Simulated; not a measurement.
# Pb: a relaxation

Aim: relax this structure of elemental Pb; it need not be the element's stable one.

Program: an electronic-structure code. Level of theory: DFT r2SCAN, scalar-relativistic, plane waves, PAW. These are calculated values, not measurements.

**Experimental background.**

Lead (fcc): core levels, phonon energies and bond length

For metallic lead, X-ray photoelectron spectroscopy places the 4f7/2 level 136.86 eV below the Fermi level in a foil cleaned in situ by argon sputtering [1]. The metallic component of a partly oxidised Sn–Pb deposit on silicon gives 136.9 eV for 4f7/2 and 141.9 eV for 4f5/2, with C 1s set at 284.5 eV [3]. The foil is the better reference for an absolute level, since its energy does not rest on a carbon line. The 5.0 eV separation in the deposit is free of that choice, but it lies slightly above the usual splitting of roughly 4.9 eV and so tests the spin-orbit splitting only coarsely. The 5d5/2 level, at about 18 eV in a Pb wedge on Bi₂Se₃ [2], serves only to identify the state.

Tunnelling at 2.1 K between a silver-capped Pb film and a similarly capped Pb tip shows strong-coupling structure at 4.5 meV (transverse phonons) and 8.5 meV (longitudinal), measured from 2Δ [4]. These energies belong beside peaks in the calculated phonon density of states, not zone-centre frequencies: fcc lead, with one atom per primitive cell, has no optical modes.

The nearest-neighbour distance, quoted as an experimental value, is 3.5 Å [2]; this rounding is too coarse to separate common density functionals.

Sources

[1] "Unusual Valence State in the Antiperovskites Sr$_3$SnO and Sr$_3$PbO Revealed by X-ray Photoelectron Spectroscopy" (2019, arXiv:1909.12270)
[2] "On the floating of the topological surface state on top of a thick lead layer: The case of the Pb/Bi2Se3 interface" (2023, arXiv:2308.13316)
[3] "Sn/Pb ratio variation in spherical structures deposited on silicon surface using plasma focus" (2023, doi:10.1016/j.heliyon.2023.e17098)
[4] "Josephson scanning tunneling microscopy: A local and direct probe of the superconducting order parameter" (2009, arXiv:0909.3112)

The values used for the comparison:

From a printed reference work (data compilation), for a bulk crystal of Pb at 300 K: lattice constant a 4.951 Å.

The runs below try to reproduce these values; the comparison stands at the end.

### 1 The system as given

Symmetry: Fm-3m, No. 225, cubic system. The conventional cell has a = 4.990 Å, b = 4.990 Å, c = 4.990 Å, α = 90.00°, β = 90.00°, γ = 90.00°. Pb (site symmetry m-3m) has 12 Pb at 3.53 Å as nearest neighbours.

Coordinates:

```xyz
1
Lattice="0.0000 2.4948 2.4948 2.4948 0.0000 2.4948 2.4948 2.4948 0.0000" Properties=species:S:1:pos:R:3 pbc="T T T"
Pb    0.0000    0.0000    0.0000
```

The structure comes from the Materials Project (structure only). Such an entry need not be the stable form.

### 2 Probe: one point on a coarse mesh

input.yaml

```yaml
crystal:
  lattice:
    - [0.0, 2.4947547435, 2.4947547435]
    - [2.4947547435, 0.0, 2.4947547435]
    - [2.4947547435, 2.4947547435, 0.0]
  atoms:
    - { symbol: Pb, position: [0.0, 0.0, 0.0] }
basis:
  ecutwfc: 500
kpoints:
  mp_grid: { grid: [6, 6, 6] }
hamiltonian:
  xc: r2scan
scf:
  occupations: { method: gaussian, width: 0.1 }
output:
  forces: true
  stress: true
  eigenvalues: true
```

Output, cut to the lines that bear on the results:

```text
Warning: RAYON_NUM_THREADS=2 ignored (pool sized by the plan → 2); use --threads N
[...]
Pseudopotentials: kind: paw
Pseudopotential: Pb, paw, valence charge 14, recommended cutoff 500 eV (meta_gga), Pb.paw
Functional definition: r2SCAN
[...]
Crystal: 1 atoms, lattice volume = 31.054 Å³
Basis set: ecut = 500 eV, 749 PW (Γ), exchange–correlation on 108×108×108 points (64 copies of the dense FFT grid, shifted against one another)
Bands: 11, of which v1, the nominal top of the filled ones, is band 7 counted from 1 (6 counted from 0)
Symmetry: 48 space group operations
Space group: Fm-3m (ITA 225), of the structure as read, at distance tolerance 3.1e-5 Å
k-points: 16 of 216
[...]
SCF iter   1: F=—  HF=-11920.761293 eV  |F-HF|=—  |Δ(HF+E_count)|=         —  Δρ=6.66e-3  dr2=1.16e-2  dr2_τ=6.27e-4  ethr=1.77e-3  ⟨swp⟩=5.8  Hψ=1192  notcnv=0
[...]
SCF iter   6: F=-11920.763751 eV  HF=-11920.763751 eV  |F-HF|=2.33e-10  |Δ(HF+E_count)|=   3.57e-8  Δρ=9.48e-7  dr2=2.39e-10  dr2_τ=8.09e-12  ethr=8.87e-11  ⟨swp⟩=4.9  Hψ=834  notcnv=0
[...]
SCF converged after 6 iterations
Free energy (F): -11920.763751 eV
[...]
E sigma→0 (E₀):  -11920.761823 eV
Entropy (-TS):   -0.003855 eV (-3.855 meV/atom)
Fermi energy:    10.700237 eV
[...]
--- Forces (eV/Å), atoms counted from 1 ---
  atom   1  Pb     0.00000000     0.00000000     0.00000000
[...]
--- Stress (GPa, compression-positive) ---
        0.900465       0.000000       0.000000
        0.000000       0.900465       0.000000
       -0.000000      -0.000000       0.900465
  P = ⅓ Tr σ = 0.9005 GPa (9.005 kbar)
--- Band table (eV; the first three rows and the last of 16) ---
  k-point 0: bands = ["-7.1798", "-7.1798", "-7.1798", "-7.0473", "-7.0473", "-1.5648", "18.1029", "18.1029", "18.1029", "20.8478", "22.5596"]
[...]
```

Wall time 2.6 s (2 threads of an x86-64 CPU, shared host); peak memory 0.47 GiB.

The probe gives pressure 0.9 GPa, largest force 0.00 eV/Å, gap on this mesh none (metal). By this gap the next run takes a mesh of 14×14×14.

### 3 Relaxing cell and atoms

input.yaml, as its differences from that of step 2:

```diff
@@ -10,3 +10,3 @@
 kpoints:
-  mp_grid: { grid: [6, 6, 6] }
+  mp_grid: { grid: [14, 14, 14] }
 hamiltonian:
@@ -19 +19,6 @@
   eigenvalues: true
+relax:
+  adjacent_minimum: "off"
+  f_tol: 0.005
+  max_steps: 80
+  cell: { stress_tol: 0.05 }
```

Output, cut to the lines that bear on the results:

```text
Warning: RAYON_NUM_THREADS=2 ignored (pool sized by the plan → 2); use --threads N
[...]
[... 3 set-up lines as earlier in the session ...]
[...]
Crystal: 1 atoms, lattice volume = 31.054 Å³
Basis set: ecut = 500 eV, 749 PW (Γ), exchange–correlation on 108×108×108 points (64 copies of the dense FFT grid, shifted against one another)
Bands: 11, of which v1, the nominal top of the filled ones, is band 7 counted from 1 (6 counted from 0)
[... 2 set-up lines as earlier in the session ...]
k-points: 104 of 2744
[...]
SCF iter   1: F=—  HF=-11920.861506 eV  |F-HF|=—  |Δ(HF+E_count)|=         —  Δρ=6.47e-3  dr2=9.22e-3  dr2_τ=5.62e-4  ethr=1.77e-3  ⟨swp⟩=5.8  Hψ=7747  notcnv=0
[...]
Fermi energy:    10.530520 eV
[...]
--- Forces (eV/Å), atoms counted from 1 ---
  atom   1  Pb    -0.00000000     0.00000000     0.00000000
[...]
--- Stress (GPa, compression-positive) ---
       -0.001905       0.000000       0.000000
        0.000000      -0.001905       0.000000
        0.000000       0.000000      -0.001905
  P = ⅓ Tr σ = -0.0019 GPa (-0.019 kbar)
--- Band table (eV; the first three rows and the last of 104) ---
  k-point 0: bands = ["-7.2529", "-7.2529", "-7.2529", "-7.1180", "-7.1180", "-1.6015", "18.0049", "18.0049", "18.0049", "20.8266", "22.4431"]
[...]
--- Relaxed structure (2 steps of the walk, 2 accepted, 1 SCFs on fresh bases) ---
  F+E_penalty+E_count = -11920.86043166 eV   max|allowed force component| = 0.000e0 eV/Å   (the final SCF, on the basis selected at the relaxed cell)
  cell:  # Å, volume = 31.1665 Å³
    - [3.0572232197373543e-34, 2.4977703277269487, 2.4977703277269487]
    - [2.4977703277269487, -1.0190744065791179e-34, 2.4977703277269487]
    - [2.4977703277269487, 2.4977703277269487, 6.114446439474708e-34]
  atoms:
    - { symbol: Pb, position: [0.0, 0.0, 0.0] }
```

Wall time 12 s (2 threads of an x86-64 CPU, shared host); peak memory 0.58 GiB.

Step by step:

```
step  energy from step 1 (eV/cell)  largest force component (eV/Å)  pressure (GPa)  volume (Å³)
   1                        0.0000                          0.0000            0.16        31.05
   2                       -0.0001                          0.0000            0.00        31.17
   3                       -0.0001                          0.0000            0.00        31.17
```

Step 1 is the start. Step 3 repeats the geometry before it on a plane-wave basis chosen anew for that cell, so its energy is not comparable with the rows above.

Lengths and angles in the start's conventional setting:

|  | before | after | change |
| --- | --- | --- | --- |
| a (Å) | 4.990 | 4.996 | +0.1 % |
| b (Å) | 4.990 | 4.996 | +0.1 % |
| c (Å) | 4.990 | 4.996 | +0.1 % |
| volume (Å³/atom) | 31.05 | 31.17 | +0.4 % |
| shortest distance (Å) | 3.528 | 3.532 | +0.1 % |
| space group (0.01 Å) | Fm-3m | Fm-3m | same |

The run keeps the 48 symmetry operations of the start, so it could not have lowered the symmetry.

### 4 What came out

| quantity | value |
| --- | --- |
| relaxed cell (conventional) | a = 4.996 Å, b = 4.996 Å, c = 4.996 Å, α = 90.00°, β = 90.00°, γ = 90.00° |
| space group (0.01 Å) | Fm-3m (No. 225) |
| volume | 31.17 Å³/atom |
| energy, smearing taken to zero | -11920.8592 eV/atom |
| gap on the mesh | none (metal) |
| remaining pressure | 0.00 GPa |

**Reading.** Relaxation left the volume within 0.5 % of the start. Against the measured lattice constant a of Pb, 4.951 Å (300 K; a printed reference work (data compilation)), the calculated 4.996 Å is off by +0.9 %. That is the cell relaxed with r2SCAN, without thermal expansion or zero-point motion. The mesh shows no gap. The total energy depends on the PAW files; only differences on the same files carry meaning. These runs have no spin-orbit coupling; with Pb it would split and shift bands.
